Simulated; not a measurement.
# HBr (hydrogen bromide): B2PLYP/cc-pVTZ

Aim: the vertical ionisation energy of HBr (hydrogen bromide) at B2PLYP/cc-pVTZ, from 2 runs. 

The results are computed with an electronic-structure code.

30 further runs of the same task are left out: 30 set aside as unsound or not needed.

**What is known from experiment.**

Compiled equilibrium bond lengths of gaseous HBr are 0.1414 nm from spectroscopy [12] and 1.4145 Å from microwave spectroscopy [14]; a bond length of 1.41 Å is also tabulated [13]. Rotational constants were obtained from infrared line positions of the gas in an absorption cell, with a grating spectrometer that fully separated the lines of the two bromine isotopes [8]. For H⁷⁹Br, B₀ is 8.3516 ± 0.0001 cm⁻¹ and B₁ is 8.1190 ± 0.0001 cm⁻¹; for H⁸¹Br they are 8.3490 ± 0.0002 and 8.1165 ± 0.0002 cm⁻¹ [8]. The derived equilibrium constant of H⁷⁹Br, Bₑ = 8.4678 ± 0.0001 cm⁻¹ [8], is the one that corresponds to a calculated minimum-energy geometry. A compiled B of 8.46 cm⁻¹ [7] lies close to this equilibrium constant and well above B₀. The same infrared study places the fundamental of H⁷⁹Br at 2558.939 ± 0.001 cm⁻¹, and the first overtone at 5027.378 cm⁻¹ for H⁷⁹Br and 5026.636 cm⁻¹ for H⁸¹Br [8]. It also quotes a third overtone of H⁷⁹Br at 9694.495 cm⁻¹ from earlier photographic work [8]. Anharmonic analysis of the band centres gives a harmonic frequency ωₑ of 2649.855 cm⁻¹ for H⁷⁹Br [8]. Anharmonicity thus lowers the fundamental by about 91 cm⁻¹, and a harmonic calculation belongs beside ωₑ. Of the compiled stretching frequencies, 2558 cm⁻¹ for the vapour [18] matches the fundamental and 2650 cm⁻¹ [12] the harmonic value.

The compiled dissociation energies are 87.5 kcal/mol at 298 K [1], 87 kcal/mol [3] and 362 kJ/mol [2], which agree to within about 4 kJ/mol. A static well depth computed without spin-orbit coupling lies higher than the dissociation energy at absolute zero for two reasons: the zero-point energy of the molecule takes away about 16 kJ/mol, and the spin-orbit stabilisation of the free bromine atom about 15 kJ/mol more. At 298 K, thermal enthalpy restores about 4 kJ/mol. The enthalpy of formation of the gas from the elements is compiled as −36.2 kJ/mol [4, 5] and as −8.66 kcal/mol [6], the same value in different units; at 298 K the reference state of bromine is the liquid, so a calculation that starts from gaseous Br₂ must also include its vaporisation. The permanent dipole moment is compiled as 2.74 × 10⁻³⁰ C m [9], 0.82 D [10] and 0.827 D [11], which agree to about one per cent. Mean polarisability volumes are 3.49 Å³ from molar refraction [16], 3.58 × 10⁻²⁴ cm³ in an older compilation [15] and 3.61 × 10⁻²⁴ cm³ [17]; 1 Å³ equals 10⁻²⁴ cm³, so these values span 0.12 Å³. For the deuterated molecule DBr, the magnitude of the ⁷⁹Br nuclear quadrupole coupling is compiled as 533 MHz [19]. Comparison with a computed electric field gradient also requires the quadrupole moment of the ⁷⁹Br nucleus.

Sources

[1] a printed reference work, on bond dissociation energies of gaseous molecules
[2] a printed reference work, on chemical bonds, bond energies and intermolecular forces
[3] a printed reference work, on electronegativity, bond polarity and oxidation numbers
[4] a printed reference work, on thermochemical and physical properties of inorganic compounds
[5] a printed reference work, on standard thermodynamic data of elements and compounds
[6] a printed reference work, on heats and free energies of formation of compounds
[7] a printed reference work, on rotational energy levels and spectroscopy of linear molecules
[8] "Infrared Spectrum of Hydrobromic Aid" (1960, doi:10.6028/jres.064A.039)
[9] a printed reference work, on preparation and properties of halogens and hydrogen halides
[10] a printed reference work, on bond lengths and dipole moments of small molecules
[11] a printed reference work, on permittivity and dipole moments of gases
[12] a printed reference work, on molecular spectroscopy data for small molecules
[13] a printed reference work, on bond energies and bond lengths of simple molecules
[14] a printed reference work, on bond lengths and angles of gas-phase inorganic molecules
[15] a printed reference work, on heats of formation and intermolecular forces of molecules
[16] a printed reference work, on dipole moments and polarizabilities of small molecules
[17] a printed reference work, on molecular dipole moments, polarizabilities and electron affinities
[18] a printed reference work, on XH stretching frequencies of simple hydrides
[19] a printed reference work, on nuclear quadrupole coupling in diatomic halides

The runs below aren't set against these values.

## (1) The molecule

HBr has 2 atoms, charge 0, and is taken as a singlet. SMILES: `Br`. The shape is that of a PBE0-D4/def2-TZVP optimisation.

Bond lengths: Br1–H2 1.420 Å.

## (2) A single-point energy at B2PLYP/cc-pVTZ

The input, input.yaml:

```yaml
crystal:
  periodic: [false, false, false]
  atoms:
    - symbol: Br
      position_ang: [-0.603220, 0.217960, -0.305050]
    - symbol: H
      position_ang: [0.603220, -0.217960, 0.305050]
basis:
  gaussian: {orbitals: cc-pVTZ}
hamiltonian: {xc: {name: B2PLYP}}
correlation: {frozen_orbitals: {Br: 9, H: 0}}
accuracy: high
output: {orbitals: {seedname: orbitals}}
```

On the command line:

```console
$ dft run input.yaml --threads 1 --pin off --max-ram 3480MiB --events-out events.jsonl --progress --plain --runs-dir runs
```

Standard output:

```text
Warning: RAYON_NUM_THREADS=1 ignored (pool sized by the plan → 1); use --threads N
Functional definition: B2PLYP
  name "B2PLYP"
  parameter a = 0.53
  parameter c = 0.27
  exchange = (1 - a)*b88_x + a*exact_x
  correlation = (1 - c)*lyp_c + c*(mp2_os + mp2_ss)
735 factors; integrals over basis functions are off by at most 4.3e-9 eV
mean field evaluation 1: about -70050.8705 eV, gradient 6.3e0 eV
mean field evaluation 2: about -70050.8886 eV, gradient 6.4e0 eV
mean field evaluation 4: about -70051.0513 eV, gradient 7.9e-1 eV
mean field evaluation 8: about -70051.0527 eV, gradient 4.2e-3 eV
mean field evaluation 16: about -70051.0527 eV, gradient 1.9e-8 eV
mean field -70051.05272485 eV, -2574.3287053292 hartree, gradient 2.3e-8 eV, S^2 0.000000; 0 other end points of the search recorded, 0 dependent functions left out
9 core orbitals not correlated: weight in the atoms' cores, before any rotation towards them, 1.000 or more for the frozen orbitals, at most 0.000 for the correlated occupied ones
reference -70051.05274062 eV, -2574.3287059087 hartree; 9, 9 occupied and 39, 39 virtual orbitals, 735 factors
second order -7.72940032 eV of doubles, -0.00000000 eV of singles
Total energy: -70053.13967870 eV, -2574.4053994687 hartree
```

Wall time 2.5 s (1 thread of Arm Neoverse V2, shared host); peak memory 0.11 GiB.

## (3) The doublet cation at the same level

The input, input.yaml:

```yaml
basis:
  gaussian:
    orbitals: cc-pVTZ
crystal:
  periodic: [false, false, false]
  atoms:
    - {symbol: Br, position_ang: [-0.603220, 0.217960, -0.305050]}
    - {symbol: H, position_ang: [0.603220, -0.217960, 0.305050]}
total_charge: 1
accuracy: high
correlation:
  frozen_orbitals: {Br: 9, H: 0}
hamiltonian:
  xc: {name: B2PLYP}
magnetization:
  spin_polarized: true
  initial_magnetization: 1
output: {orbitals: {seedname: orbitals}}
```

On the command line:

```console
$ dft run input.yaml --threads 1 --pin off --max-ram 3480MiB --events-out events.jsonl --progress --plain --runs-dir runs
```

Standard output, cut to the lines that bear on the results:

```text
Warning: RAYON_NUM_THREADS=1 ignored (pool sized by the plan → 1); use --threads N
Functional definition: B2PLYP
  name "B2PLYP"
[...]
735 factors; integrals over basis functions are off by at most 4.3e-9 eV
[...]
mean field -70039.67394822 eV, -2573.9105430008 hartree, gradient 4.7e-8 eV, S^2 0.754851; 0 other end points of the search recorded, 0 dependent functions left out
9 core orbitals not correlated: weight in the atoms' cores, before any rotation towards them, 1.000 or more for the frozen orbitals, at most 0.000 for the correlated occupied ones
reference -70039.67396404 eV, -2573.9105435822 hartree; 9, 8 occupied and 39, 40 virtual orbitals, 735 factors
second order -6.52269373 eV of doubles, -0.00000000 eV of singles
Total energy: -70041.43509134 eV, -2573.9752638170 hartree
```

Run time: 3.9 s. Hardware: 1 thread of Arm Neoverse V2, shared host; peak memory 0.15 GiB.

## (4) What came out

Level: B2PLYP/cc-pVTZ, 9 core orbitals frozen.

```
                                                                quantity           value
                                               singlet HBr: total energy  -2574.40540 Eh
                          singlet HBr: HOMO energy (SCF part's orbitals)        -9.87 eV
                          singlet HBr: LUMO energy (SCF part's orbitals)         0.91 eV
                        singlet HBr: HOMO–LUMO gap (SCF part's orbitals)        10.79 eV
                                            doublet cation: total energy  -2573.97526 Eh
doublet cation: HOMO energy (SCF part's orbitals) (highest over α and β)       -18.79 eV
 doublet cation: LUMO energy (SCF part's orbitals) (lowest over α and β)       -12.93 eV
                                                    doublet cation: ⟨S²⟩           0.755
                      vertical ionisation energy (to the doublet cation)       11.705 eV
```

In words: The vertical ionisation energy comes to 11.70 eV (270 kcal/mol). −ε(HOMO) before ionisation, 9.87 eV, is 1.83 eV below this ionisation energy.
